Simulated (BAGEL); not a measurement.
# HO2 (hydroperoxy) at UHF/def2-TZVPPD (density fitting with qzvpp-jkfit)

Aim: the vertical electron affinity of HO2 (hydroperoxy) at UHF/def2-TZVPPD (density fitting with qzvpp-jkfit), from 2 runs. 

The calculation is run with BAGEL 1.2.2.

2 further runs of the same task are left out: 2 set aside as unsound or not needed.

**What is known from experiment.**

Laser magnetic resonance on the gaseous radical gives the rotational constants. An early determination, taken from a reference work, has A = 20.358 ± 0.003 cm⁻¹, B = 1.1179 ± 0.0008 cm⁻¹ and C = 1.0567 ± 0.0005 cm⁻¹ [3].

Matrix-isolation spectroscopy gives the vibrational fundamentals. A reference work lists the O–H stretch at 3414 cm⁻¹, the bend at 1389 cm⁻¹ and the O–O stretch at 1101 cm⁻¹ [8]. Infrared spectra of carbon-doped solid argon at 10 K, irradiated with vacuum-ultraviolet light, show a band at 1388.5 cm⁻¹ that is assigned to HOO and labelled ν₁ [7]. Its position is that of the bend, usually numbered ν₂. The O–H stretch needs the most care in a comparison: a harmonic calculation on the free molecule should lie higher by roughly 250 cm⁻¹, mostly through anharmonicity, with a matrix shift of some 20 cm⁻¹ included.

Electron spectroscopy of the gas gives a vertical ionisation energy of 11.5 eV for the outermost valence shell [1]. Another reference work gives a first ionisation energy of 11.35 ± 0.01 eV [2]. The lower figure is what would be expected of an adiabatic threshold, so the two need not conflict.

Thermochemical compilations give the enthalpy of formation of the gas from the elements. One evaluation has 15.2 kJ/mol at 0 K and 12.3 kJ/mol at 298 K [4]. An older 298 K value of 13.8 ± 3.3 kJ/mol [6] agrees with the latter within its uncertainty, whereas another old value, 22.2 ± 8 kJ/mol [5], is too high. Zero-point motion raises the 0 K enthalpy by roughly 15 kJ/mol over a purely electronic reaction energy, because the radical holds more zero-point energy than the H₂ and O₂ from which it is formed.

Sources

[1] a printed reference work, on molecular photoionization in astrophysics and aeronomy
[2] a printed reference work, on ionisation energies of gas-phase atoms and small molecules
[3] a printed reference work, on laser magnetic resonance spectra of gaseous free radicals
[4] a printed reference work, on gas-phase enthalpies of formation of atmospheric species
[5] a printed reference work, on heats of formation of free radicals
[6] a printed reference work, on standard thermodynamic properties of minerals and gases
[7] "Laboratory experiments on the low temperature formation of carbonaceous grains in the ISM" (2017, arXiv:1710.08445)
[8] a printed reference work, on vibrational frequencies of small inorganic molecules

The runs below aren't set against these values.

### Step 1. The system as given

The species is HO2 (3 atoms), meant as a doublet with charge 0. As SMILES, `[O]O`. The coordinates come from a GFN2-xTB relaxation.

Bond lengths: O1–O2 1.302 Å, O2–H3 0.983 Å. Angles: O1–O2–H3 108.4°.

### Step 2. A single-point energy at UHF/def2-TZVPPD (density fitting with qzvpp-jkfit)

Contents of job.json:

```json
{ "bagel" : [

{
  "title" : "molecule",
  "basis" : "def2-tzvppd.json",
  "df_basis" : "qzvpp-jkfit",
  "angstrom" : true,
  "geometry" : [
    { "atom" : "O", "xyz" : [      -0.366460,       0.947510,      -0.094170 ] },
    { "atom" : "O", "xyz" : [      -0.239810,      -0.346560,      -0.168450 ] },
    { "atom" : "H", "xyz" : [       0.606270,      -0.600950,       0.262620 ] }
  ]
},

{
  "title" : "uhf",
  "nopen" : 1
},

{
  "title" : "print",
  "file" : "orbitals.molden",
  "orbitals" : true
}

]}
```

The basis set def2-TZVPPD is read from a file made from the Basis Set Exchange's data (not shown).

Command:

```
$ BAGEL_NUM_THREADS=1 BAGEL job.json > job.out
```

Log:

```text
* using 1 threads per process

  ===============================================================
  ===============================================================

  *** Geometry ***

  { "atom" : "O", "xyz" : [     -0.692509,      1.790534,     -0.177956 ] },
  { "atom" : "O", "xyz" : [     -0.453175,     -0.654903,     -0.318324 ] },
  { "atom" : "H", "xyz" : [      1.145684,     -1.135631,      0.496280 ] },

  Number of auxiliary basis functions:      172

  Since a DF basis is specified, we compute 2- and 3-index integrals:
    o Being stored without compression. Storage requirement is 0.013 GB

  Number of basis functions:       97
  Number of electrons      :       17

    * METHOD: MOLECULE                             0.04

  *** Open-shell HF ***

  === Nuclear Repulsion ===
    32.5829639678

      * DIIS with orbital gradients will be used.

  === UHF iteration (def2-tzvppd.json) ===
      0       -150.08088956          0.04452619           0.02
      1       -150.20725099          0.02235552           0.02
      2       -150.23341531          0.01111345           0.03
      3       -150.24115169          0.00211770           0.03
      4       -150.24296091          0.00193281           0.02
      5       -150.24426157          0.00101853           0.02
      6       -150.24524289          0.00025206           0.02
      7       -150.24531069          0.00007051           0.02
      8       -150.24532239          0.00002234           0.02
      9       -150.24532588          0.00000879           0.02
     10       -150.24532749          0.00000414           0.02
     11       -150.24532841          0.00000303           0.02
     12       -150.24532891          0.00000216           0.02
     13       -150.24532915          0.00000154           0.02
     14       -150.24532927          0.00000062           0.02
     15       -150.24532927          0.00000027           0.02
     16       -150.24532927          0.00000012           0.02
     17       -150.24532927          0.00000006           0.02
     18       -150.24532927          0.00000003           0.02
     19       -150.24532927          0.00000002           0.02
     20       -150.24532927          0.00000001           0.02
    * SCF iteration converged.

    * S^2 (UHF) is 0.7631

    * Permanent dipole moment:
           (   -0.638945,     0.371204,    -0.305744) a.u.

    * METHOD: UHF                                  0.49

    * METHOD: PRINT                                0.02

  ===============================================================
```

Wall time 0.73 s (1 thread of Arm Neoverse V2, shared host).

### Step 3. The singlet anion

Contents of input.json:

```json
{ "bagel": [

{
  "title": "molecule",
  "basis": "def2-tzvppd.json",
  "df_basis": "qzvpp-jkfit",
  "angstrom": true,
  "geometry": [
    { "atom": "O", "xyz": [   -0.366460,    0.947510,   -0.094170 ] },
    { "atom": "O", "xyz": [   -0.239810,   -0.346560,   -0.168450 ] },
    { "atom": "H", "xyz": [    0.606270,   -0.600950,    0.262620 ] }
  ]
},
{
  "title": "hf",
  "charge": -1
},
{
  "title": "print",
  "file": "orbitals.molden",
  "orbitals": true
}

]}
```

The basis set def2-TZVPPD is read from a file made from the Basis Set Exchange's data (not shown).

Command:

```
$ BAGEL_NUM_THREADS=1 BAGEL input.json > input.out
```

Log:

```text
* using 1 threads per process

  ===============================================================
  ===============================================================

  *** Geometry ***

  { "atom" : "O", "xyz" : [     -0.692509,      1.790534,     -0.177956 ] },
  { "atom" : "O", "xyz" : [     -0.453175,     -0.654903,     -0.318324 ] },
  { "atom" : "H", "xyz" : [      1.145684,     -1.135631,      0.496280 ] },

  Number of auxiliary basis functions:      172

  Since a DF basis is specified, we compute 2- and 3-index integrals:
    o Being stored without compression. Storage requirement is 0.013 GB

  Number of basis functions:       97
  Number of electrons      :       17

    * METHOD: MOLECULE                             0.04

  *** RHF ***

  === Nuclear Repulsion ===
    32.5829639678

      * DIIS with orbital gradients will be used.

  === RHF iteration (def2-tzvppd.json) ===
      0       -149.80061418          0.03799889           0.01
      1       -149.87885668          0.03693600           0.01
      2       -150.20607915          0.00281290           0.01
      3       -150.20854296          0.00149885           0.01
      4       -150.20916189          0.00037568           0.01
      5       -150.20924640          0.00011544           0.01
      6       -150.20925732          0.00004252           0.01
      7       -150.20925889          0.00001639           0.01
      8       -150.20925899          0.00000584           0.01
      9       -150.20925902          0.00000180           0.01
     10       -150.20925902          0.00000082           0.01
     11       -150.20925902          0.00000041           0.01
     12       -150.20925902          0.00000011           0.01
     13       -150.20925902          0.00000004           0.01
     14       -150.20925902          0.00000002           0.01
     15       -150.20925902          0.00000001           0.01
    * SCF iteration converged.

    * Permanent dipole moment:
           (   -0.632903,     0.930583,    -0.240644) a.u.

    * METHOD: HF                                   0.20

    * METHOD: PRINT                                0.02

  ===============================================================
```

Run time: 0.42 s. Hardware: 1 thread of Arm Neoverse V2, shared host.

### Step 4. Outcome

At UHF/def2-TZVPPD (density fitting with qzvpp-jkfit):

```
                                                            quantity          value
                                           doublet HO2: total energy  -150.24533 Eh
                                          doublet HO2: dipole moment         2.03 D
                                                   doublet HO2: ⟨S²⟩          0.763
                                         singlet anion: total energy  -150.20926 Eh
                                          singlet anion: HOMO energy       -1.75 eV
                                          singlet anion: LUMO energy        6.24 eV
singlet anion: HOMO–LUMO gap (to an unbound level, set by the basis)        7.99 eV
                   vertical electron affinity (to the singlet anion)      -0.982 eV
```

In words: The anion lies 0.98 eV (22.6 kcal/mol) above the neutral: the electron isn't bound at this level, and such a value depends on the basis. Hartree–Fock misses the correlation that binds many anions.
